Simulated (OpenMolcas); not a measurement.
# SF2 (sulfur difluoride) at 6 levels

Wanted: a comparison of 6 runs (HF/STO-3G, B3LYP/6-31G*, B3LYP/def2-TZVP, SVWN5/def2-TZVP, MP2/def2-TZVP) of SF2 (sulfur difluoride). 

The results are computed with OpenMolcas 26.06.

**What is known from experiment.**

Sulfur difluoride (SF$_2$), free molecule

Sulfur difluoride is a bent triatomic molecule with a singlet ground state, $\tilde{X}\,^1A_1$ [5]. The data below refer to the gas, except for one set of vibrational frequencies measured in a matrix.

Microwave spectroscopy gives an S–F bond length of $1.5921$ Å and an F–S–F angle of $98.20^\circ$, as compiled in a reference work [2]. A second compilation lists $158.8$ pm and $98^\circ$ [1]. The two lengths differ by about $0.4$ pm, while the angles agree to the nearest degree.

The electric dipole moment is tabulated as $3.50 \times 10^{-30}$ C m [3] and as $1.05$ D [4], which are the same value to the precision quoted.

For the vibrational fundamentals of the ground state, a compilation of gas-phase spectroscopy gives $840$ cm$^{-1}$ for the symmetric stretch $\nu_1$, $357$ cm$^{-1}$ for the bend $\nu_2$ and $809$ cm$^{-1}$ for the antisymmetric stretch $\nu_3$ [7]. Later high-resolution work on the gas places $\nu_3$ a few wavenumbers higher. Compiled values for the matrix-isolated molecule are $825.4$, $357.5$ and $799.2$ cm$^{-1}$ in the same order [6]. The matrix values of the two stretches are thus lower by about $15$ and $10$ cm$^{-1}$, whereas the bend is almost unchanged. Anharmonicity puts the observed stretching fundamentals below the corresponding harmonic frequencies, by roughly $10$ cm$^{-1}$.

Three $5p$ Rydberg states have been observed by mass-selective (3+1) resonance-enhanced multiphoton ionization of $^{32}$SF$_2$, made by a pulsed discharge through SF$_6$ and argon in a molecular beam [5]. Their 0–0 band origins, given as three-photon energies above the vibrationless level of the ground state, are $71837$ cm$^{-1}$ for $\tilde{K}(5p_1)$, $72134$ cm$^{-1}$ for $\tilde{L}(5p_2)$ and $72336$ cm$^{-1}$ for $\tilde{M}(5p_3)$ [5]. These are energies between vibrational levels, and neither vertical excitation energies nor maxima of one-photon absorption. The symmetric S–F stretch, read from the band intervals of each progression, is $915$ cm$^{-1}$ in $\tilde{K}$, $912$ cm$^{-1}$ in $\tilde{L}$ and $926$ cm$^{-1}$ in $\tilde{M}$ [5]. These three frequencies describe the excited states and are to be compared with calculations on those states, not on the ground state.

Sources

[1] a printed reference work, on bonding and geometry of period 3 fluorides
[2] a printed reference work, on gas-phase molecular structures of inorganic molecules
[3] a printed reference work, on dipole and quadrupole moments of gas molecules
[4] a printed reference work, on electric dipole moments of small molecules
[5] "Observation of the 5p Rydberg states of sulfur difluoride radical by resonance-enhanced multiphoton ionization spectroscopy" (2008, arXiv:0808.1200)
[6] a printed reference work, on vibrational frequencies of triatomic metal halide molecules
[7] a printed reference work, on vibrational frequencies of triatomic metal halides

This is context; the session makes no direct comparison.

**1. The molecule**

SF2: 3 atoms, total charge 0, spin state singlet. As SMILES, `FSF`. The coordinates come from a PBE0-D4/def2-TZVP relaxation.

Bond lengths: F1–S2 1.590 Å, S2–F3 1.590 Å. Angles: F1–S2–F3 98.6°.

**2. Energy and gradient at HF/STO-3G (run 1)**

File mol.xyz:

```xyz
3

F      0.440140     1.116450     0.365400
S     -0.601990     0.126530    -0.315250
F      0.161840    -1.242970    -0.050150
```

File run.inp:

```
&GATEWAY
BASLIB = $CurrDir
COORD = mol.xyz
BASIS = STO-3G
GROUP = NoSym
&SEWARD
&SCF
THRESHOLDS = 1e-10 1e-07 1e-07 1e-05
PRORBITALS = 1 2
&ALASKA
```

The basis set STO-3G is read from a file made from the Basis Set Exchange's data (not shown).

Launch:

```console
export MOLCAS_MEM=1860
pymolcas run.inp > run.log
```

What it wrote:

```text
--- Start Module: gateway ---
[...]
--- Stop Module: gateway /rc=_RC_ALL_IS_WELL_ ---
[...]
      Basis functions           19
[...]
--- Start Module: scf ---
[...]
       Convergence after  10 Iterations
[...]
::    Total SCF energy                               -589.1688710686
[...]
      Total spin, S                                     0.0000000000
[...]
      Total electronic charge=   34.000000
      Total            charge=   -0.000000
[...]
      Dipole Moment (debye):
      Origin of the operator (angstrom)=   -0.1116    0.0235   -0.0585
                   X= -6.1335E-01               Y=  1.2891E-01               Z= -3.2120E-01           Total=  7.0426E-01
      Quadrupole Moment (debye*angstrom):
[...]
--- Stop Module: scf /rc=_RC_ALL_IS_WELL_ ---
--- Start Module: alaska ---
[...]
 *              Molecular gradients               *
 **************************************************
  Irreducible representation: a
 ------------------------------------------------------------------------------------------
                              X                       Y                       Z
 ------------------------------------------------------------------------------------------
  F1               -3.87114048116874E-02   -2.67157466428944E-02   -2.41615630223482E-02
  S2                6.94027439360667E-02   -1.45917117572778E-02    3.63445121529331E-02
  F3               -3.06913391243819E-02    4.13074584001727E-02   -1.21829491305807E-02
 ------------------------------------------------------------------------------------------
--- Stop Module: alaska /rc=_RC_ALL_IS_WELL_ ---
[...]
```

Wall time 1.8 s (1 thread of Arm Neoverse V1, shared host); peak memory 0.37 GiB.

**3. Energy and forces at B3LYP/6-31G(d) (spherical functions) (run 2)**

File test.inp:

```
* F2S Kohn-Sham DFT
>>> EXPORT MOLCAS_PRINT=2

&GATEWAY
  BASLIB=$CurrDir
  COORD
  3
  angstrom
  F        0.440140       1.116450       0.365400
  S       -0.601990       0.126530      -0.315250
  F        0.161840      -1.242970      -0.050150
  BASIS=6-31Gs
  GROUP=NoSym

&SEWARD
  GRIDINPUT
  Grid=UltraFine
  End of Grid

&SCF
  KSDFT=B3LYP
  THRESHOLDS=1e-10 1e-07 1e-07 1e-05
  PRORBITALS=0

&ALASKA
```

The basis set 6-31G* is read from a file made from the Basis Set Exchange's data (not shown).

Launch:

```console
export MOLCAS_MEM=1860
pymolcas test.inp > test.log
```

What it wrote:

```text
--- Start Module: gateway ---
[...]
--- Stop Module: gateway /rc=_RC_ALL_IS_WELL_ ---
[...]
      Basis functions           46
[...]
--- Start Module: scf ---
[...]
       Convergence after  12 Iterations
[...]
::    Total KS-DFT energy                            -597.7916790699
[...]
      Total spin, S                                     0.0000000000
[...]
      Total electronic charge=   34.000000
      Total            charge=   -0.000000
[...]
      Dipole Moment (debye):
      Origin of the operator (angstrom)=   -0.1116    0.0235   -0.0585
                   X= -9.9526E-01               Y=  2.0917E-01               Z= -5.2120E-01           Total=  1.1428E+00
      Quadrupole Moment (debye*angstrom):
[...]
--- Stop Module: scf /rc=_RC_ALL_IS_WELL_ ---
[...]
--- Start Module: alaska ---
[...]
 *              Molecular gradients               *
 **************************************************
  Irreducible representation: a
 ------------------------------------------------------------------------------------------
                              X                       Y                       Z
 ------------------------------------------------------------------------------------------
  F1               -1.43659046600391E-02   -1.64883678911867E-02   -9.70000593700870E-03
  S2                2.42427891036314E-02   -5.09801190109860E-03    1.26952369986277E-02
  F3               -9.87688444355861E-03    2.15863797922751E-02   -2.99523106161015E-03
 ------------------------------------------------------------------------------------------
--- Stop Module: alaska /rc=_RC_ALL_IS_WELL_ ---
[...]
```

Wall time 6.9 s (1 thread of Arm Neoverse V1, shared host); peak memory 0.38 GiB.

Run 3 isn't shown in full; the table further down has it.

**4. Energy and forces at B3LYP/def2-TZVP (run 4)**

File calc.inp:

```
>>> EXPORT MOLCAS_PRINT=2
&GATEWAY
BasLib=$CurrDir
BasisSet
F.def2-TZVP....
F1 0.440140 1.116450 0.365400 angstrom
F3 0.161840 -1.242970 -0.050150 angstrom
End of Basis
BasisSet
S.def2-TZVP....
S2 -0.601990 0.126530 -0.315250 angstrom
End of Basis
&SEWARD
GridInput
Grid=UltraFine
End of Grid
&SCF
KSDFT=B3LYP
Thresholds=1e-10 1e-07 1e-07 1e-05
PrOrbitals=1 1
&ALASKA
```

The basis set def2-TZVP is read from a file made from the Basis Set Exchange's data (not shown).

Launch:

```console
export MOLCAS_MEM=1860
pymolcas calc.inp > calc.log
```

What it wrote:

```text
--- Start Module: gateway ---
[...]
--- Stop Module: gateway /rc=_RC_ALL_IS_WELL_ ---
[...]
      Basis functions           99
[...]
--- Start Module: scf ---
[...]
       Convergence after  13 Iterations
[...]
::    Total KS-DFT energy                            -597.9469394225
[...]
      Total spin, S                                     0.0000000000
[...]
      Total electronic charge=   34.000000
      Total            charge=   -0.000000
[...]
      Dipole Moment (debye):
      Origin of the operator (angstrom)=   -0.1116    0.0235   -0.0585
                   X= -9.7538E-01               Y=  2.0499E-01               Z= -5.1079E-01           Total=  1.1200E+00
      Quadrupole Moment (debye*angstrom):
[...]
--- Stop Module: scf /rc=_RC_ALL_IS_WELL_ ---
[...]
--- Start Module: alaska ---
[...]
 *              Molecular gradients               *
 **************************************************
  Irreducible representation: a
 ------------------------------------------------------------------------------------------
                              X                       Y                       Z
 ------------------------------------------------------------------------------------------
  F1               -5.95447361201451E-03   -6.14825147822273E-03   -3.94397756044640E-03
  F3               -4.25259207716966E-03    8.29609484095428E-03   -1.40100675141630E-03
  S2                1.02070656891016E-02   -2.14784336277862E-03    5.34498431191821E-03
 ------------------------------------------------------------------------------------------
--- Stop Module: alaska /rc=_RC_ALL_IS_WELL_ ---
[...]
```

Run time: 21 s. Hardware: 1 thread of Arm Neoverse V1, shared host; peak memory 0.55 GiB.

Run 5 isn't shown in full; the table further down has it.

**5. The energy at MP2/def2-TZVP (run 6)**

File job.input:

```
* F2S MP2

&GATEWAY
 BasLib=$CurrDir
 Coord
 3
 angstrom
 F        0.440140       1.116450       0.365400
 S       -0.601990       0.126530      -0.315250
 F        0.161840      -1.242970      -0.050150
 Basis=def2-TZVP
 Group=NoSym

&SEWARD

&SCF
 Thresholds=1e-10 1e-07 1e-07 1e-05
 PrOrbitals=0

&MBPT2
 Frozen=7
```

The basis set def2-TZVP is read from a file made from the Basis Set Exchange's data (not shown).

Launch:

```console
export MOLCAS_MEM=1860
pymolcas job.input > job.log
```

What it wrote:

```text
--- Start Module: gateway ---
[...]
--- Stop Module: gateway /rc=_RC_ALL_IS_WELL_ ---
[...]
      Basis functions           99
[...]
--- Start Module: scf ---
[...]
       Convergence after  13 Iterations
[...]
::    Total SCF energy                               -596.4496197748
[...]
      Total spin, S                                     0.0000000000
[...]
      Total electronic charge=   34.000000
      Total            charge=   -0.000000
[...]
      Dipole Moment (debye):
      Origin of the operator (angstrom)=   -0.1116    0.0235   -0.0585
                   X= -1.2410E+00               Y=  2.6082E-01               Z= -6.4991E-01           Total=  1.4250E+00
      Quadrupole Moment (debye*angstrom):
[...]
--- Stop Module: scf /rc=_RC_ALL_IS_WELL_ ---
[...]
--- Start Module: mbpt2 ---
[...]
WARNING!
Default frozen orbitals as non valence orbitals is overwritten by user input.
Default values:   7
[...]
       Reference weight ( Cref**2 )         =        0.86581
::    Total MBPT2 energy                             -597.1170607068
[...]
      Total MBPT2 calculations                           0.34      0.38
--- Stop Module: mbpt2 /rc=_RC_ALL_IS_WELL_ ---
[...]
```

It took 9 s on 1 thread of Arm Neoverse V1, shared host; peak memory 0.55 GiB.

**6. Overview of the runs**

| run | level | integration grid | Cartesian functions | energy (Eh) | dipole moment (D) of the reference | HOMO energy (eV) | LUMO energy (eV) | wall time |
| --- | --- | --- | --- | --- | --- | --- | --- | --- |
| 1 | HF/STO-3G | – | no | -589.168871 | 0.70 | -7.26 | 10.56 | 1.8 s |
| 2 | B3LYP/6-31G* (spherical functions) | UltraFine | no | -597.791679 | 1.14 | -6.60 | -1.47 | 6.9 s |
| 3 | B3LYP/6-31G* (Cartesian functions) | UltraFine | yes | -597.796526 | 1.14 | -6.60 | -1.49 | 7.2 s |
| 4 | B3LYP/def2-TZVP | UltraFine | no | -597.946939 | 1.12 | -6.95 | -1.94 | 21 s |
| 5 | SVWN5/def2-TZVP | UltraFine | no | -595.319029 | 0.97 | -5.81 | -3.03 | 17 s |
| 6 | MP2/def2-TZVP | – | no | -597.117061 | 1.42 | -10.78 | 2.48 | 9 s |

**7. Results**

| quantity | value |
| --- | --- |
| run 6: total energy | -597.11706 Eh |
| run 6: dipole moment (mean-field density) | 1.42 D |
| run 6: HOMO energy (Hartree–Fock orbitals) | -10.78 eV |
| run 6: LUMO energy (Hartree–Fock orbitals) | 2.48 eV |
| run 6: HOMO–LUMO gap (Hartree–Fock orbitals) | 13.26 eV |
| run 6: correlation energy (7 core orbitals frozen) | -667.4 mEh |

Over runs 1, 2, 3, 4, 5 the dipole moment (its size) runs from 0.70 D (HF/STO-3G) to 1.14 D (B3LYP/6-31G*). The two ends differ in method and basis. Over runs 1, 2, 3, 4, 5 the HOMO–LUMO gap runs from 2.78 eV (SVWN5/def2-TZVP) to 17.82 eV (HF/STO-3G). Totals of different functionals can't be ranked against each other. In run 1 the basis is minimal, so the values are rough. All runs together took 62 s, the longest 21 s.
